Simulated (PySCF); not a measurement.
# HBr (hydrogen bromide) at SCS-MP2/cc-pVTZ

What is the vertical singlet–triplet gap of HBr (hydrogen bromide) at SCS-MP2/cc-pVTZ? 

The results are computed with PySCF 2.14.0.

8 further runs of the same task are left out: 8 set aside as unsound or not needed.

**What is known from experiment.**

Compiled equilibrium bond lengths of gaseous HBr are 0.1414 nm from spectroscopy [12] and 1.4145 Å from microwave spectroscopy [14]; a bond length of 1.41 Å is also tabulated [13]. Rotational constants were obtained from infrared line positions of the gas in an absorption cell, with a grating spectrometer that fully separated the lines of the two bromine isotopes [8]. For H⁷⁹Br, B₀ is 8.3516 ± 0.0001 cm⁻¹ and B₁ is 8.1190 ± 0.0001 cm⁻¹; for H⁸¹Br they are 8.3490 ± 0.0002 and 8.1165 ± 0.0002 cm⁻¹ [8]. The derived equilibrium constant of H⁷⁹Br, Bₑ = 8.4678 ± 0.0001 cm⁻¹ [8], is the one that corresponds to a calculated minimum-energy geometry. A compiled B of 8.46 cm⁻¹ [7] lies close to this equilibrium constant and well above B₀. The same infrared study places the fundamental of H⁷⁹Br at 2558.939 ± 0.001 cm⁻¹, and the first overtone at 5027.378 cm⁻¹ for H⁷⁹Br and 5026.636 cm⁻¹ for H⁸¹Br [8]. It also quotes a third overtone of H⁷⁹Br at 9694.495 cm⁻¹ from earlier photographic work [8]. Anharmonic analysis of the band centres gives a harmonic frequency ωₑ of 2649.855 cm⁻¹ for H⁷⁹Br [8]. Anharmonicity thus lowers the fundamental by about 91 cm⁻¹, and a harmonic calculation belongs beside ωₑ. Of the compiled stretching frequencies, 2558 cm⁻¹ for the vapour [18] matches the fundamental and 2650 cm⁻¹ [12] the harmonic value.

The compiled dissociation energies are 87.5 kcal/mol at 298 K [1], 87 kcal/mol [3] and 362 kJ/mol [2], which agree to within about 4 kJ/mol. A static well depth computed without spin-orbit coupling lies higher than the dissociation energy at absolute zero for two reasons: the zero-point energy of the molecule takes away about 16 kJ/mol, and the spin-orbit stabilisation of the free bromine atom about 15 kJ/mol more. At 298 K, thermal enthalpy restores about 4 kJ/mol. The enthalpy of formation of the gas from the elements is compiled as −36.2 kJ/mol [4, 5] and as −8.66 kcal/mol [6], the same value in different units; at 298 K the reference state of bromine is the liquid, so a calculation that starts from gaseous Br₂ must also include its vaporisation. The permanent dipole moment is compiled as 2.74 × 10⁻³⁰ C m [9], 0.82 D [10] and 0.827 D [11], which agree to about one per cent. Mean polarisability volumes are 3.49 Å³ from molar refraction [16], 3.58 × 10⁻²⁴ cm³ in an older compilation [15] and 3.61 × 10⁻²⁴ cm³ [17]; 1 Å³ equals 10⁻²⁴ cm³, so these values span 0.12 Å³. For the deuterated molecule DBr, the magnitude of the ⁷⁹Br nuclear quadrupole coupling is compiled as 533 MHz [19]. Comparison with a computed electric field gradient also requires the quadrupole moment of the ⁷⁹Br nucleus.

Sources

[1] a printed reference work, on bond dissociation energies of gaseous molecules
[2] a printed reference work, on chemical bonds, bond energies and intermolecular forces
[3] a printed reference work, on electronegativity, bond polarity and oxidation numbers
[4] a printed reference work, on thermochemical and physical properties of inorganic compounds
[5] a printed reference work, on standard thermodynamic data of elements and compounds
[6] a printed reference work, on heats and free energies of formation of compounds
[7] a printed reference work, on rotational energy levels and spectroscopy of linear molecules
[8] "Infrared Spectrum of Hydrobromic Aid" (1960, doi:10.6028/jres.064A.039)
[9] a printed reference work, on preparation and properties of halogens and hydrogen halides
[10] a printed reference work, on bond lengths and dipole moments of small molecules
[11] a printed reference work, on permittivity and dipole moments of gases
[12] a printed reference work, on molecular spectroscopy data for small molecules
[13] a printed reference work, on bond energies and bond lengths of simple molecules
[14] a printed reference work, on bond lengths and angles of gas-phase inorganic molecules
[15] a printed reference work, on heats of formation and intermolecular forces of molecules
[16] a printed reference work, on dipole moments and polarizabilities of small molecules
[17] a printed reference work, on molecular dipole moments, polarizabilities and electron affinities
[18] a printed reference work, on XH stretching frequencies of simple hydrides
[19] a printed reference work, on nuclear quadrupole coupling in diatomic halides

This is context; the session makes no direct comparison.

**1. The structure to begin with**

The species is HBr (2 atoms), meant as a singlet with charge 0. SMILES: `Br`. The coordinates come from a PBE0-D4/def2-TZVP relaxation.

Bond lengths: Br1–H2 1.420 Å.

**2. A single-point energy at SCS-MP2/cc-pVTZ**

Input file run.py:

```python
from pyscf import gto, mp

mol = gto.M(
    atom=[
    ('Br', (-0.603220, 0.217960, -0.305050)),
    ('H', (0.603220, -0.217960, 0.305050)),
],
    basis='cc-pvtz',
    max_memory=1860,
    verbose=4,
    spin=0,
    charge=0,
)

mf = mol.RHF()
mf.conv_tol = 1e-10
mf.kernel()
if not mf.converged:
    mf = mf.newton().run(mf.mo_coeff, mf.mo_occ)

pt = mp.MP2(mf, frozen=9).run()
etot = mf.e_tot + 1.2 * pt.e_corr_os + pt.e_corr_ss / 3
print('E(%s) = %.9f' % ('SCS-MP2', etot))
```

Launch:

```
$ OMP_NUM_THREADS=1 python run.py
```

Log:

```text
PySCF version 2.14.0

[INPUT] num. atoms = 2
[INPUT] num. electrons = 36
[INPUT] charge = 0
[INPUT] spin (= nelec alpha-beta = 2S) = 0
[INPUT] symmetry False subgroup None
[INPUT] Mole.unit = angstrom
[INPUT] Symbol           X                Y                Z      unit          X                Y                Z       unit  Magmom
[INPUT]  1 Br    -0.603220000000   0.217960000000  -0.305050000000 AA   -1.139920592860   0.411884706110  -0.576460954299 Bohr   0.0
[INPUT]  2 H      0.603220000000  -0.217960000000   0.305050000000 AA    1.139920592860  -0.411884706110   0.576460954299 Bohr   0.0

nuclear repulsion = 13.0387500136477
number of shells = 16
number of NR pGTOs = 127
number of NR cGTOs = 57
basis = cc-pvtz
ecp = {}

******** <class 'pyscf.scf.hf.RHF'> ********
method = RHF
initial guess = minao
damping factor = 0
level_shift factor = 0
DIIS = <class 'pyscf.scf.diis.CDIIS'>
diis_start_cycle = 1
diis_space = 8
diis_damp = 0
SCF conv_tol = 1e-10
SCF conv_tol_grad = None
SCF max_cycles = 50
direct_scf = True
direct_scf_tol = 1e-13
Set gradient conv threshold to 1e-05
Initial guess from minao.
init E= -2571.90158162288
  HOMO = -0.398121787265007  LUMO = 0.06051423662276  gap/eV = 12.48012
cycle= 1 E= -2573.03243676852  delta_E= -1.13  |g|= 0.199  |ddm|= 0.954
  HOMO = -0.427562482057698  LUMO = 0.0890547768198848  gap/eV = 14.05787
cycle= 2 E= -2573.04664565325  delta_E= -0.0142  |g|= 0.0708  |ddm|= 0.206
  HOMO = -0.434683594463318  LUMO = 0.105225840871712  gap/eV = 14.69168
cycle= 3 E= -2573.0481407407  delta_E= -0.0015  |g|= 0.0166  |ddm|= 0.0512
  HOMO = -0.43385390279997  LUMO = 0.108167672168602  gap/eV = 14.74916
cycle= 4 E= -2573.04830630357  delta_E= -0.000166  |g|= 0.00553  |ddm|= 0.02
  HOMO = -0.434245649228639  LUMO = 0.108472882256922  gap/eV = 14.76812
cycle= 5 E= -2573.04832469372  delta_E= -1.84e-05  |g|= 0.00157  |ddm|= 0.00694
  HOMO = -0.434119212396057  LUMO = 0.108521534740573  gap/eV = 14.76601
cycle= 6 E= -2573.0483262276  delta_E= -1.53e-06  |g|= 0.000256  |ddm|= 0.00232
  HOMO = -0.434200802531014  LUMO = 0.108499267823398  gap/eV = 14.76762
cycle= 7 E= -2573.04832626618  delta_E= -3.86e-08  |g|= 4.11e-05  |ddm|= 0.000448
  HOMO = -0.434190220681482  LUMO = 0.108504138006657  gap/eV = 14.76747
cycle= 8 E= -2573.04832626688  delta_E= -7.02e-10  |g|= 5.57e-06  |ddm|= 6.09e-05
  HOMO = -0.434191553206445  LUMO = 0.108504127840457  gap/eV = 14.76750
cycle= 9 E= -2573.0483262669  delta_E= -1.91e-11  |g|= 7.71e-07  |ddm|= 1.16e-05
  HOMO = -0.43419143822692  LUMO = 0.108504229902503  gap/eV = 14.76750
Extra cycle  E= -2573.04832626692  delta_E= -1.46e-11  |g|= 2.54e-07  |ddm|= 9.73e-07
converged SCF energy = -2573.04832626692

******** <class 'pyscf.mp.mp2.RMP2'> ********
nocc = 9, nmo = 48
frozen orbitals 9
E(RMP2) = -2573.28596364668  E_corr = -0.237637379760106
E(SCS-RMP2) = -2573.27635251924  E_corr = -0.228026252329206
E_corr(same-spin) = -0.0659291577495247
E_corr(oppo-spin) = -0.171708222010582
E(SCS-MP2) = -2573.276352519
```

Run time: 1.1 s. Hardware: 1 thread of Arm Neoverse V2, shared host; peak memory 0.13 GiB.

**3. The triplet at the same level**

Input file job.py:

```python
from pyscf import gto, scf, mp

molecule = gto.Mole()
molecule.atom = '''
Br    -1.139921     0.411885    -0.576461
H      1.139921    -0.411885     0.576461
'''
molecule.basis = 'cc-pvtz'
molecule.unit = 'bohr'
molecule.max_memory = 1860
molecule.spin = 2
molecule.verbose = 3
molecule.charge = 0
molecule.build()

hf = scf.UHF(molecule)
hf.conv_tol = 1e-10
hf.kernel()
if not hf.converged:
    hf = hf.newton().run(hf.mo_coeff, hf.mo_occ)

pt = mp.MP2(hf, frozen=9).run()
e_final = hf.e_tot + 1.2 * pt.e_corr_os + pt.e_corr_ss / 3
print('E = %.10f Eh' % e_final)
```

Launch:

```
$ OMP_NUM_THREADS=1 python job.py
```

Log:

```text
WARN: HOMO 0.0605141014323243 >= LUMO -0.39812177183466

converged SCF energy = -2572.83317553323  <S^2> = 2.0129997  2S+1 = 3.008654
E(UMP2) = -2573.0474333644  E_corr = -0.214257831161767
E(SCS-UMP2) = -2573.0372246256  E_corr = -0.204049092368582
E = -2573.0372246256 Eh
```

Run time: 1.2 s. Hardware: 1 thread of Arm Neoverse V2, shared host; peak memory 0.13 GiB.

**4. Results**

At SCS-MP2/cc-pVTZ, 9 core orbitals frozen:

| quantity | value |
| --- | --- |
| singlet: total energy | -2573.27635 Eh |
| singlet: dipole moment (Hartree–Fock density) | 1.02 D |
| singlet: HOMO energy (Hartree–Fock orbitals) | -11.81 eV |
| singlet: LUMO energy (Hartree–Fock orbitals) | 2.95 eV |
| singlet: HOMO–LUMO gap (Hartree–Fock orbitals) | 14.77 eV |
| singlet: correlation energy (9 core orbitals frozen) | -228.0 mEh |
| triplet: total energy | -2573.03722 Eh |
| triplet: dipole moment (Hartree–Fock density) | 1.42 D |
| triplet: HOMO energy (Hartree–Fock orbitals) (highest over α and β) | -5.39 eV |
| triplet: LUMO energy (Hartree–Fock orbitals) (lowest over α and β) | -2.06 eV |
| triplet: correlation energy (9 core orbitals frozen) | -204.0 mEh |
| triplet: ⟨S²⟩ of the reference determinant | 2.013 |
| vertical energy of the triplet above the singlet | 6.507 eV |

At this shape the triplet lies 6.51 eV (150 kcal/mol) above the singlet.
